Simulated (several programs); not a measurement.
# Many methods on one cell: GaAs (F-43m)

Measured values to be reproduced:
- band gap: 1.424 eV (direct gap at Gamma; 300 K; a printed reference work on lattice and electronic properties of gallium compounds)
- bulk modulus: 75 GPa (bulk modulus; a printed reference work on silicon and GaAs substrates for GaN epitaxy)
- volume: 22.58 Å³ an atom (from the lattice constants; cubic lattice constant; 300 K; a printed reference work on semiconductor sensors appendix of constants and material properties)

GaAs (started from an entry of an open crystallographic database), relaxed with r2SCAN in the unnamed code, was computed with several methods. The symmetry is F-43m (No. 216, cubic); conventional cell a = 5.666 Å, 22.74 Å³ an atom. Around Ga lie 4 As at 2.45 Å; around As lie 4 Ga at 2.45 Å. No spin polarisation and no zero-point or thermal motion.

```cif
data_structure
_symmetry_space_group_name_H-M 'F-43m'
_symmetry_Int_Tables_number 216
_cell_length_a 5.6662
_cell_length_b 5.6662
_cell_length_c 5.6662
_cell_angle_alpha 90.000
_cell_angle_beta 90.000
_cell_angle_gamma 90.000
_cell_volume 181.91
loop_
_atom_site_label
_atom_site_type_symbol
_atom_site_symmetry_multiplicity
_atom_site_Wyckoff_symbol
_atom_site_fract_x
_atom_site_fract_y
_atom_site_fract_z
_atom_site_occupancy
Ga1 Ga 4 a 0.00000 0.00000 0.00000 1
As1 As 4 d 0.25000 0.25000 0.75000 1
```

Gaps and times are for a single point on this cell; volume and bulk modulus come from each method's own relaxation or energy curve at fixed shape. Times are rough, from shared hosts (AMD EPYC 7R13 Processor; Arm Neoverse V1; NVIDIA H100 80GB HBM3), and each method has its own mesh and cell size. A star marks a curve whose lowest point is an end point. PM6 (MOPAC), PM7 (MOPAC), GFN1-xTB (tblite), GFN2-xTB (tblite) treat a cluster of cells at its zone centre, which samples few k points: where these miss a band edge, the gap comes out too large for that reason alone. Gaps from k meshes are read at a limited set of points (mesh, symmetry points, PBE's band edges), so each method's own least gap may be somewhat smaller. Force fields have no electrons; where one was fitted to this phase, its volume and modulus reflect the fit. xTB and the PM methods were fitted mostly to molecules, and can miss a solid's gap by electronvolts. Minimal bases can be far off for gaps. Times of the plane-wave ladder aren't listed, since it ran on unlike processors and cards. GLLB-SC's gap includes the derivative discontinuity. G0W0 is at finite bands, cutoff and mesh. d marks a direct gap, i an indirect one (no mark: not told apart), a dash a value that wasn't computed or didn't pass its checks.

| method | kind | gap (eV) | own volume (Å³/atom) | bulk modulus (GPa) | atoms computed | processor time |
| --- | --- | --- | --- | --- | --- | --- |
| PBEsol | semilocal | – | 22.63 | – | 2 | – |
| GaAs.bop.table (LAMMPS) | force field | – | 22.71 | 75 | 2 | – |
| light PBE (260 eV and a coarse mesh) | light plane-wave | 0.40 d | – | – | 2 | 1.1 s |
| LDA | semilocal | 0.23 d | 21.98 | – | 2 | – |
| PBE | semilocal | 0.47 d | 23.70 | 59 | 2 | – |
| PBE/single zeta (GPAW) | small basis | 0.44 d | – | – | 2 | – |
| GLLB-SC (GPAW) | model potential | 0.99 | – | – | 2 | – |
| GFN1-xTB (tblite) | tight binding | 0.59 | – | – | cluster | – |
| GFN2-xTB (tblite) | tight binding | 2.67 | – | – | cluster | – |
| PBE/SZV (CP2K) | small basis | 0.73 d | 24.77* | 60* | 2 | – |
| PBE+SOC | semilocal | 0.36 d | – | – | 2 | – |
| r2SCAN | semilocal | 0.96 d | 22.74 | 73 | 2 | – |
| PM6 (MOPAC) | semi-empirical | 2.46 | – | – | cluster | – |
| PM7 (MOPAC) | semi-empirical | 5.31 | 22.49 | 116 | cluster | – |
| PBE/DZVP (CP2K) | small basis | 0.45 d | 24.08 | 57 | 2 | – |
| G0W0@LDA (140 eV screening cutoff) | many-body | 1.13 | – | – | 2 | – |
| G0W0@r2SCAN (180 eV screening cutoff) | many-body | 1.43 | – | – | 2 | – |
| LC-ωPBE | hybrid | 5.65 d | – | – | 2 | – |
| G0W0@PBE (260 eV screening cutoff) | many-body | 1.03 | – | – | 2 | – |
| PBE0 | hybrid | 1.95 d | – | – | 2 | – |
| HSE06 | hybrid | 1.36 d | 22.94 | – | 2 | – |
| Hartree-Fock | exact exchange | 7.12 i | – | – | 2 | – |
| DDH-PBE0 | hybrid | 0.87 d | – | – | 2 | – |
| G0W0@HSE06 (180 eV screening cutoff) | many-body | 1.64 | – | – | 2 | – |
| G0W0@PBE0 (180 eV screening cutoff) | many-body | 1.80 | – | – | 2 | – |
| HSE06+SOC | hybrid | 1.30 d | – | – | 2 | – |

Against HSE06 (1.36 eV) and with closed or daggered gaps left aside, the nearest gap at the points sampled is that of HSE06+SOC (-0.06 eV) and the farthest that of Hartree-Fock (+5.76 eV). HSE06 is only a yardstick of convenience, and nearness to it can be luck.

Volumes against r2SCAN's: PBEsol -0.5 %, GaAs.bop.table (LAMMPS) -0.1 %, LDA -3.3 %, PBE +4.2 %, PM7 (MOPAC) -1.1 %, PBE/DZVP (CP2K) +5.9 %, HSE06 +0.9 %.

Comparison with experiment:
- Band gap, measured 1.424 eV: light PBE (260 eV and a coarse mesh) -1.03 eV, LDA -1.19 eV, PBE -0.96 eV, PBE/single zeta (GPAW) -0.98 eV, GLLB-SC (GPAW) -0.44 eV, GFN1-xTB (tblite) -0.84 eV, GFN2-xTB (tblite) +1.24 eV, PBE/SZV (CP2K) -0.70 eV, PBE+SOC -1.07 eV, r2SCAN -0.46 eV, PM6 (MOPAC) +1.04 eV, PM7 (MOPAC) +3.89 eV, PBE/DZVP (CP2K) -0.98 eV, G0W0@LDA (140 eV screening cutoff) -0.29 eV, G0W0@r2SCAN (180 eV screening cutoff) +0.01 eV, LC-ωPBE +4.22 eV, G0W0@PBE (260 eV screening cutoff) -0.39 eV, PBE0 +0.53 eV, HSE06 -0.06 eV, Hartree-Fock +5.70 eV, DDH-PBE0 -0.55 eV, G0W0@HSE06 (180 eV screening cutoff) +0.22 eV, G0W0@PBE0 (180 eV screening cutoff) +0.38 eV, HSE06+SOC -0.12 eV.
- Bulk modulus, measured 75 GPa: GaAs.bop.table (LAMMPS) +0.1 %, PBE -21.6 %, r2SCAN -3.0 %, PM7 (MOPAC) +54.5 %, PBE/DZVP (CP2K) -24.3 %.
- Volume, measured 22.58 Å³ an atom: PBEsol +0.2 %, GaAs.bop.table (LAMMPS) +0.6 %, LDA -2.7 %, PBE +4.9 %, r2SCAN +0.7 %, PM7 (MOPAC) -0.4 %, PBE/DZVP (CP2K) +6.6 %, HSE06 +1.6 %.
The calculations are for a static lattice; samples hold vibrations, temperature and, in optical gaps, excitons. A measured value is shown where most reports agree with it, and only for the quantities listed.

Only the rows marked +SOC include spin-orbit coupling.
